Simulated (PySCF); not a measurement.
# CH3N (methanimine) at SOS-MP2/def2-mTZVPP (sfX2C)

Aim: the energy change on altering one bond length of CH3N (methanimine) at SOS-MP2/def2-mTZVPP (sfX2C), from 2 runs. The job is set up through a Python script.

The calculation is run with PySCF 2.14.0.

4 further runs of the same task are left out: 2 that didn't finish, 2 set aside as unsound or not needed.

**What is known from experiment.**

The vibrational fundamentals are the best established values. They were measured by infrared absorption at $3.2\ \mathrm{K}$ on molecules isolated in solid para-hydrogen [2]. The matrix was deposited from methylamine, $\mathrm{Cl_2}$ and para-hydrogen, then photolysed to release Cl atoms and irradiated in the infrared [2]. Nine lines were assigned to methanimine, whose spectrum in this host was already known [2]; they match the nine modes of the molecule.

The N–H stretch lies at $3260.2\ \mathrm{cm^{-1}}$ and the two C–H stretches at $3022.4$ and $2912.1\ \mathrm{cm^{-1}}$ [2]. The C=N stretch is at $1637.4\ \mathrm{cm^{-1}}$, the $\mathrm{CH_2}$ scissor at $1450.2\ \mathrm{cm^{-1}}$ and the H–N–C bend at $1343.3\ \mathrm{cm^{-1}}$ [2]. The three lowest fundamentals are at $1125.1$, $1060.3$ and $1056.9\ \mathrm{cm^{-1}}$ [2]. The last two are an in-plane and an out-of-plane mode, so they are better matched by symmetry than by order.

Para-hydrogen perturbs the molecule little, and the gas-phase band origins lie within about $3\ \mathrm{cm^{-1}}$ of these lines. Anharmonicity matters far more: harmonic wavenumbers lie above the fundamentals, by roughly $100$ to $200\ \mathrm{cm^{-1}}$ for the N–H and C–H stretches and by some tens or less for the other modes.

The geometry comes from reference works and is not a fine test of a calculation. The C=N bond length is $1.273\ \mathrm{Å}$ and the N–H length $1.023\ \mathrm{Å}$ [4]; the H–N–C angle is $110.5^\circ$ [3].

The compiled first ionisation energy is $9.9\ \mathrm{eV}$ [1]. This is close to the known adiabatic threshold; the vertical energy is higher by about half an electronvolt.

The separate C–H lengths are doubtful. An older structure gives $1.081\ \mathrm{Å}$ for the bond anti to N–H and $1.103\ \mathrm{Å}$ for the syn bond [4]. The syn bond is indeed the longer, but the difference of $0.022\ \mathrm{Å}$ is several times too large. Their mean, $1.092\ \mathrm{Å}$, is the safer figure for comparison.

Sources

[1] a printed reference work, on gas-phase proton affinities and ionisation energies
[2] "A chemical link between methylamine and methylene imine and implications for interstellar glycine formation" (2022, doi:10.1038/s42004-022-00677-5)
[3] a printed reference work, on equilibrium geometries of small hydride molecules
[4] a printed reference work, on calculated and experimental geometries of small molecules

The runs below aren't set against these values.

**1. The structure to begin with**

The species is CH3N (5 atoms), meant as a singlet with charge 0. SMILES: `C=N`. The shape is that of a PBE0-D4/def2-TZVP optimisation.

Bond lengths: C1–N2 1.261 Å, C1–H3 1.096 Å, C1–H4 1.092 Å, N2–H5 1.021 Å. Angles: C1–N2–H5 111.0°, N2–C1–H3 124.9°, N2–C1–H4 118.8°, H3–C1–H4 116.3°.

**2. A single-point energy at SOS-MP2/def2-mTZVPP (sfX2C)**

Contents of input.py:

```python
from pyscf import gto, mp

mol = gto.M(
    atom='''
C
N 1 1.26057
H 1 1.096289 2 124.89042
H 1 1.091746 3 116.2758 2 179.9989
H 2 1.020748 1 110.97286 4 179.99943
''',
    verbose=3,
    max_memory=1860,
    basis='def2-mtzvpp',
)

hf = mol.RHF()
hf = hf.x2c()
hf.kernel()

pt = mp.MP2(hf, frozen=2).run()
etot = hf.e_tot + 1.3 * pt.e_corr_os
print('Final energy', etot)
dip = hf.dip_moment()
pop, q = hf.mulliken_pop()
```

Started as:

```console
$ OMP_NUM_THREADS=1 python input.py
```

Log:

```text
converged SCF energy = -94.1077515498547
E(RMP2) = -94.4336100563717  E_corr = -0.325858506517033
E(SCS-RMP2) = -94.432006660698  E_corr = -0.324255110843301
Final energy -94.43120496286109
Dipole moment(X, Y, Z, Debye): -1.67454,  0.00003,  1.43194
 ** Mulliken pop  **
pop of  0 C 1s            0.85865
pop of  0 C 2s            1.11909
pop of  0 C 3s            0.53516
pop of  0 C 4s            0.58115
pop of  0 C 5s            0.10034
pop of  0 C 2px           0.48843
pop of  0 C 2py           0.28047
pop of  0 C 2pz           0.44299
pop of  0 C 3px           0.37613
pop of  0 C 3py           0.35726
pop of  0 C 3pz           0.49868
pop of  0 C 4px           0.02723
pop of  0 C 4py           0.14013
pop of  0 C 4pz           0.09359
pop of  0 C 3dxy          0.01290
pop of  0 C 3dyz          0.00001
pop of  0 C 3dz^2         0.01011
pop of  0 C 3dxz          0.02820
pop of  0 C 3dx2-y2       0.01006
pop of  1 N 1s            0.82366
pop of  1 N 2s            1.15180
pop of  1 N 3s            0.56819
pop of  1 N 4s            0.84272
pop of  1 N 5s            0.23828
pop of  1 N 2px           0.53647
pop of  1 N 2py           0.36167
pop of  1 N 2pz           0.53648
pop of  1 N 3px           0.53573
pop of  1 N 3py           0.47955
pop of  1 N 3pz           0.61153
pop of  1 N 4px           0.17046
pop of  1 N 4py           0.32567
pop of  1 N 4pz           0.28866
pop of  1 N 3dxy          0.00672
pop of  1 N 3dyz          0.00031
pop of  1 N 3dz^2         0.00859
pop of  1 N 3dxz          0.00428
pop of  1 N 3dx2-y2       0.00645
pop of  1 N 4dxy          0.02509
pop of  1 N 4dyz          0.00141
pop of  1 N 4dz^2         0.01129
pop of  1 N 4dxz         -0.01529
pop of  1 N 4dx2-y2       0.00066
pop of  2 H 1s            0.52872
pop of  2 H 2s            0.35448
pop of  2 H 2px           0.00567
pop of  2 H 2py           0.00212
pop of  2 H 2pz           0.01002
pop of  3 H 1s            0.53025
pop of  3 H 2s            0.34122
pop of  3 H 2px           0.00404
pop of  3 H 2py           0.00205
pop of  3 H 2pz           0.01172
pop of  4 H 1s            0.50991
pop of  4 H 2s            0.18883
pop of  4 H 2px           0.00722
pop of  4 H 2py           0.00463
pop of  4 H 2pz           0.01816
 ** Mulliken atomic charges  **
charge of    0C =      0.03943
charge of    1N =     -0.52040
charge of    2H =      0.09899
charge of    3H =      0.11072
charge of    4H =      0.27126
```

Wall time 1.1 s (1 thread of Arm Neoverse V1, shared host); peak memory 0.13 GiB.

**3. The distorted shape**

Contents of calc.py:

```python
from pyscf import gto, mp

mol = gto.M(
    atom='''
C
N 1 1.386627
H 1 1.096289 2 124.89042
H 1 1.091746 3 116.2758 2 179.9989
H 2 1.020748 1 110.97286 4 179.99943
''',
    basis='def2-mtzvpp',
    verbose=3,
    max_memory=1860,
)

myscf = mol.RHF()
myscf = myscf.x2c()
myscf.kernel()

pt = mp.MP2(myscf, frozen=2).run()
etot = myscf.e_tot + 1.3 * pt.e_corr_os
print('E(%s) = %.9f' % ('SOS-MP2', etot))
dip = myscf.dip_moment()
pop, q = myscf.mulliken_pop()
```

Started as:

```console
$ OMP_NUM_THREADS=1 python calc.py
```

Log:

```text
converged SCF energy = -94.0845684091457
E(RMP2) = -94.4218318925196  E_corr = -0.337263483373903
E(SCS-RMP2) = -94.4202852180134  E_corr = -0.335716808867678
E(SOS-MP2) = -94.419511881
Dipole moment(X, Y, Z, Debye): -1.95946,  0.00002,  1.40573
 ** Mulliken pop  **
pop of  0 C 1s            0.85853
pop of  0 C 2s            1.11956
pop of  0 C 3s            0.52998
pop of  0 C 4s            0.62919
pop of  0 C 5s            0.08958
pop of  0 C 2px           0.44094
pop of  0 C 2py           0.25367
pop of  0 C 2pz           0.45010
pop of  0 C 3px           0.41693
pop of  0 C 3py           0.34792
pop of  0 C 3pz           0.49934
pop of  0 C 4px           0.03634
pop of  0 C 4py           0.17369
pop of  0 C 4pz           0.08995
pop of  0 C 3dxy          0.00854
pop of  0 C 3dyz          0.00001
pop of  0 C 3dz^2         0.00915
pop of  0 C 3dxz          0.02208
pop of  0 C 3dx2-y2       0.00848
pop of  1 N 1s            0.82402
pop of  1 N 2s            1.15152
pop of  1 N 3s            0.57260
pop of  1 N 4s            0.87153
pop of  1 N 5s            0.25126
pop of  1 N 2px           0.48124
pop of  1 N 2py           0.35073
pop of  1 N 2pz           0.53862
pop of  1 N 3px           0.53651
pop of  1 N 3py           0.46782
pop of  1 N 3pz           0.61064
pop of  1 N 4px           0.16701
pop of  1 N 4py           0.35710
pop of  1 N 4pz           0.29582
pop of  1 N 3dxy          0.00444
pop of  1 N 3dyz          0.00033
pop of  1 N 3dz^2         0.00815
pop of  1 N 3dxz          0.00300
pop of  1 N 3dx2-y2       0.00552
pop of  1 N 4dxy          0.02500
pop of  1 N 4dyz          0.00158
pop of  1 N 4dz^2         0.01168
pop of  1 N 4dxz         -0.00975
pop of  1 N 4dx2-y2       0.00137
pop of  2 H 1s            0.52367
pop of  2 H 2s            0.34408
pop of  2 H 2px           0.00577
pop of  2 H 2py           0.00220
pop of  2 H 2pz           0.01017
pop of  3 H 1s            0.52510
pop of  3 H 2s            0.33148
pop of  3 H 2px           0.00414
pop of  3 H 2py           0.00213
pop of  3 H 2pz           0.01186
pop of  4 H 1s            0.50872
pop of  4 H 2s            0.18886
pop of  4 H 2px           0.00689
pop of  4 H 2py           0.00485
pop of  4 H 2pz           0.01838
 ** Mulliken atomic charges  **
charge of    0C =      0.01604
charge of    1N =     -0.52775
charge of    2H =      0.11412
charge of    3H =      0.12528
charge of    4H =      0.27230
```

Run time: 1.1 s. Hardware: 1 thread of Arm Neoverse V1, shared host; peak memory 0.13 GiB.

**4. What came out**

At SOS-MP2/def2-mTZVPP (sfX2C), 2 core orbitals frozen:

```
                                                         quantity         value
                                        first shape: total energy  -94.43120 Eh
                first shape: dipole moment (Hartree–Fock density)        2.20 D
                 first shape: HOMO energy (Hartree–Fock orbitals)     -11.69 eV
                 first shape: LUMO energy (Hartree–Fock orbitals)       3.67 eV
               first shape: HOMO–LUMO gap (Hartree–Fock orbitals)      15.36 eV
         first shape: correlation energy (2 core orbitals frozen)    -323.5 mEh
                                    distorted shape: total energy  -94.41951 Eh
            distorted shape: dipole moment (Hartree–Fock density)        2.41 D
             distorted shape: HOMO energy (Hartree–Fock orbitals)     -11.33 eV
             distorted shape: LUMO energy (Hartree–Fock orbitals)       2.87 eV
           distorted shape: HOMO–LUMO gap (Hartree–Fock orbitals)      14.20 eV
     distorted shape: correlation energy (2 core orbitals frozen)    -334.9 mEh
energy change with the C1–N2 bond stretched from 1.261 to 1.387 Å      0.318 eV
```

What this shows: With the C1–N2 bond stretched from 1.261 to 1.387 Å the energy rises by 0.32 eV (30.7 kJ/mol). The first shape isn't relaxed at this level, so the change isn't measured from a minimum. Mulliken charges (distorted shape) of the mean-field density run from -0.53 on N2 to +0.27 on H5.
